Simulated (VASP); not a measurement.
# AlP (F-43m) in VASP: single point with PBE0

Aim: the single point of AlP with PBE0.

All numbers are computed with VASP 6.6.1; they aren't measurements. Logs are shortened: lines on timing, memory, paths and dates and some standing lists are left out, and cuts for length are marked.

**The experiment to reproduce.**

From a printed reference work, data compilation, for a bulk crystal of AlP at 4.2 K: band gap 2.505 eV (indirect).

How close the calculation comes is told below.

## 1. The cell of the first run

The structure is cubic, space group F-43m (No. 216). The conventional cell has a = 5.451 Å, b = 5.451 Å, c = 5.451 Å, α = 90.00°, β = 90.00°, γ = 90.00°. Al (site symmetry -43m) has 4 P at 2.36 Å within 3.1 Å. P (site symmetry -43m) has 4 Al at 2.36 Å within 3.1 Å.

## 2. Single point, PBE0

POSCAR reads:

```
AlP
1.0
    0.0000000000      2.7255000000      2.7255000000
    2.7255000000      0.0000000000      2.7255000000
    2.7255000000      2.7255000000      0.0000000000
Al P
1 1
Direct
    0.0000000000      0.0000000000      0.0000000000
    0.2500000000      0.2500000000      0.2500000000
```

INCAR.step1 reads:

```
SYSTEM = AlP
PREC = Accurate
ENCUT = 400
EDIFF = 1E-5
ISMEAR = 0
SIGMA = 0.02
LREAL = .False.
LASPH = .True.
NELM = 120
ALGO = Normal
ISIF = 2
LWAVE = .True.
LCHARG = .False.
NBANDS = 11
GGA = PE
GGA_COMPAT = .False.
LUSENCCL = .False.
```

INCAR.step2 reads:

```
SYSTEM = AlP
PREC = Accurate
ENCUT = 400
EDIFF = 1E-6
ISMEAR = 0
SIGMA = 0.02
LREAL = .False.
LASPH = .True.
NELM = 120
ALGO = Normal
ISIF = 2
LWAVE = .False.
LCHARG = .False.
GGA = PE
LHFCALC = .True.
AEXX = 0.25
PRECFOCK = Normal
NBANDS = 11
ISTART = 1
GGA_COMPAT = .False.
LUSENCCL = .False.
```

KPOINTS reads:

```
regular mesh
0
Gamma
  6 6 6
  0 0 0
```

Potentials or basis: VASP PAW PBE potentials, release 64 (Al, P).

On the command line:

```sh
$ cat potpaw_PBE.64/Al/POTCAR potpaw_PBE.64/P/POTCAR > POTCAR
$ cp INCAR.step1 INCAR
$ mpirun -np 1 vasp_std > vasp.out
$ cp INCAR.step2 INCAR
$ mpirun -np 1 vasp_std > vasp.out
```

OUTCAR:

```text
SYSTEM = AlP
   PREC = Accurate
   ENCUT = 400
   EDIFF = 1E-6
   ISMEAR = 0
   LREAL = .False.
   LASPH = .True.
   NELM = 120
   ISIF = 2
   GGA = PE
   LHFCALC = .True.
   AEXX = 0.25
   PRECFOCK = Normal
   ISTART = 1

 ion  position               nearest neighbor table
   1  0.000  0.000  0.000-   2 2.36   2 2.36   2 2.36   2 2.36
   2  0.250  0.250  0.250-   1 2.36   1 2.36   1 2.36   1 2.36

  LATTYP: Found a face centered cubic cell.
 ALAT       =     5.4510000000

  Lattice vectors:

 A1 = (   0.0000000000,   2.7255000000,   2.7255000000)
 A2 = (   2.7255000000,   0.0000000000,   2.7255000000)
 A3 = (   2.7255000000,   2.7255000000,   0.0000000000)

Analysis of symmetry for initial positions (statically):
=====================================================================
 Subroutine PRICEL returns:
 Original cell was already a primitive cell.

 Routine SETGRP: Setting up the symmetry group for a
 face centered cubic supercell.

 Subroutine GETGRP returns: Found 24 space group operations
 (whereof 24 operations were pure point group operations)
 out of a pool of 48 trial point group operations.

The static configuration has the point symmetry T_d .

Analysis of symmetry for dynamics (positions and initial velocities):
=====================================================================
 Subroutine PRICEL returns:
 Original cell was already a primitive cell.

 Routine SETGRP: Setting up the symmetry group for a
 face centered cubic supercell.

 Subroutine GETGRP returns: Found 24 space group operations
 (whereof 24 operations were pure point group operations)
 out of a pool of 48 trial point group operations.

The dynamic configuration has the point symmetry T_d .

 Subroutine INISYM returns: Found 24 space group operations
 (whereof 24 operations are pure point group operations),
 and found     1 'primitive' translations

----------------------------------------------------------------------------------------

                                     Primitive cell

  volume of cell :      40.4919

  direct lattice vectors                    reciprocal lattice vectors
     0.000000000  2.725500000  2.725500000    -0.183452578  0.183452578  0.183452578
     2.725500000  0.000000000  2.725500000     0.183452578 -0.183452578  0.183452578
     2.725500000  2.725500000  0.000000000     0.183452578  0.183452578 -0.183452578

  length of vectors
     3.854439064  3.854439064  3.854439064     0.317749185  0.317749185  0.317749185
[... 88 lines left out ...]
   EFERMI_NEDOS =   21; number of points for ismear=-14 and -15
   IALGO  =     38    algorithm
   IMIX   =      1    mixing-type and parameters
     AMIX     =   0.40;   BMIX     =  1.00
     AMIX_MAG =   1.60;   BMIX_MAG =  1.00
  volume/ion in A,a.u.               =      20.25       136.63
  Fermi-wavevector in a.u.,A,eV,Ry     =   0.953488  1.801831 12.369596  0.909140
  Thomas-Fermi vector in A             =   2.082148
   LORBIT       =      0    0 simple, 1 ext, 2 COOP (PROOUT), +10 PAW based schemes
   GGA     = PE    functional components
   LHFCALC =     T    Hartree Fock is set to
   PRECFOCK=normal    Normal, Fast or Accurate (Low or Medium for compatibility)
   ENCUT4O =  -1.0   cutoff for four orbital integrals eV
   NKREDX  =     1    reduce k-point grid by
   NKREDY  =     1    reduce k-point grid by
   NKREDZ  =     1    reduce k-point grid by
   AEXX    =    0.2500 exact exchange contribution
   HFSCREEN=    0.0000 screening length (either q_TF or 0.3 A-1)
   HFSCREENC=   0.0000 screening length for correlation (either q_TF or 0.3 A-1)
   ENCUTFOCK=  -1.0 apply spherical cutoff to Coloumb kernel
   IVDW    =     0    specifies the selected vdW correction
   LEPSILON=     F    determine dielectric tensor
   LRPA    =     F    only Hartree local field effects (RPA)
 non-spin polarized calculation
 Gauss-broadening in eV      SIGMA  =   0.02
  energy-cutoff  :      400.00
  volume of cell :       40.49
 maximum number of plane-waves:       754
 NGX is ok and might be reduce to    28
  NGX = 20; NGY = 20; NGZ = 20

 number of electron       8.0000000 magnetization

 Free energy of the ion-electron system (eV)
  ---------------------------------------------------
  ext. energy  EPLUGINS =         0.00000000
  ---------------------------------------------------
  free energy    TOTEN  =       -12.90330567 eV

  energy without entropy =      -12.90330567  energy(sigma->0) =      -12.90330567

 E-fermi :   3.9243     XC(G=0):  -7.3114

 val. band max:        3.7855568768   @ k =   0.0000   0.0000   0.0000
 cond. band min:       6.7398757000   @ k =   0.5000   0.5000   0.0000
 fundamental gap:      2.9543188232
 Fermi energy:         3.9242705300

 k-point     1 :       0.0000    0.0000    0.0000
  band No.  band energies     occupation
      1      -9.0933      2.00000
      2       3.7856      2.00000
      3       3.7856      2.00000
      4       3.7856      2.00000
      5       8.7552      0.00000
      6      10.0110      0.00000
      7      10.0110      0.00000
      8      10.0110      0.00000
      9      14.5630      0.00000
     10      14.5630      0.00000
     11      15.9192      0.00000
[... 197 lines left out ...]
 k-point    16 :      -0.3333    0.5000    0.1667
  band No.  band energies     occupation
      1      -6.4210      2.00000
      2      -1.8605      2.00000
      3       0.5442      2.00000
      4       0.8355      2.00000
      5       8.6020      0.00000
      6       9.7234      0.00000
      7      13.3498      0.00000
      8      13.7317      0.00000
      9      17.2332      0.00000
     10      17.9850      0.00000
     11      19.2683      0.00000

------------------------ aborting loop because EDIFF is reached ----------------------------------------

  FORCE on cell =-STRESS in cart. coord.  units (eV):
  Direction    XX          YY          ZZ          XY          YZ          ZX
  --------------------------------------------------------------------------------------
  -------------------------------------------------------------------------------------
  Total        0.2294994      0.2294994      0.2294994     -0.0000000     -0.0000000     -0.0000000
  in kB        9.0807872      9.0807872      9.0807872     -0.0000000     -0.0000000     -0.0000000
  external PRESSURE =       9.0807872 kB  Pullay stress =       0.0000000 kB

 VOLUME and BASIS-vectors are now :
 -----------------------------------------------------------------------------
  energy-cutoff  :      400.00
  volume of cell :       40.49
      direct lattice vectors                 reciprocal lattice vectors
     0.000000000  2.725500000  2.725500000    -0.183452578  0.183452578  0.183452578
     2.725500000  0.000000000  2.725500000     0.183452578 -0.183452578  0.183452578
     2.725500000  2.725500000  0.000000000     0.183452578  0.183452578 -0.183452578

 POSITION                                       TOTAL-FORCE (eV/Angst)
 -----------------------------------------------------------------------------------
      0.00000      0.00000      0.00000        -0.000000     -0.000000     -0.000000
      1.36275      1.36275      1.36275         0.000000      0.000000      0.000000
 -----------------------------------------------------------------------------------
    total drift:                                0.000000      0.000000      0.000000

  FREE ENERGIE OF THE ION-ELECTRON SYSTEM (eV)
  ---------------------------------------------------
  free  energy   TOTEN  =       -12.9033056657 eV

  energy  without entropy=      -12.9033056657  energy(sigma->0) =      -12.90330567
```

OUTCAR.step1:

```text
SYSTEM = AlP
   PREC = Accurate
   ENCUT = 400
   EDIFF = 1E-5
   ISMEAR = 0
   LREAL = .False.
   LASPH = .True.
[... 435 lines left out ...]
      0.00000      0.00000      0.00000         0.000000     -0.000000     -0.000000
      1.36275      1.36275      1.36275        -0.000000      0.000000      0.000000
 -----------------------------------------------------------------------------------
    total drift:                               -0.000000     -0.000000     -0.000000

  FREE ENERGIE OF THE ION-ELECTRON SYSTEM (eV)
  ---------------------------------------------------
  free  energy   TOTEN  =       -10.3586582202 eV

  energy  without entropy=      -10.3586582202  energy(sigma->0) =      -10.35865822
```

It took 23 min on 1 × NVIDIA H100 80GB with 1 thread of AMD EPYC 7R13 (Zen 3), shared host; peak memory 1.2 GiB.

What came out:

```yaml
Free_energy: -12.9033 eV
Pressure: 0.9 GPa
Band_gap_on_the_k_mesh: 2.95 eV (least direct gap 4.97 eV)
```

Caveat: the PAW data sets were made with another functional, which shifts forces and pressure a little.

## 3. Against experiment

Step 2. Measured gap of AlP: 2.505 eV (indirect; 4.2 K; a printed reference work, data compilation). This calculation gives 2.95 eV (+0.45 eV). The value is that of PBE0 on a finite k mesh, which can miss the band edges, without temperature or zero-point motion.
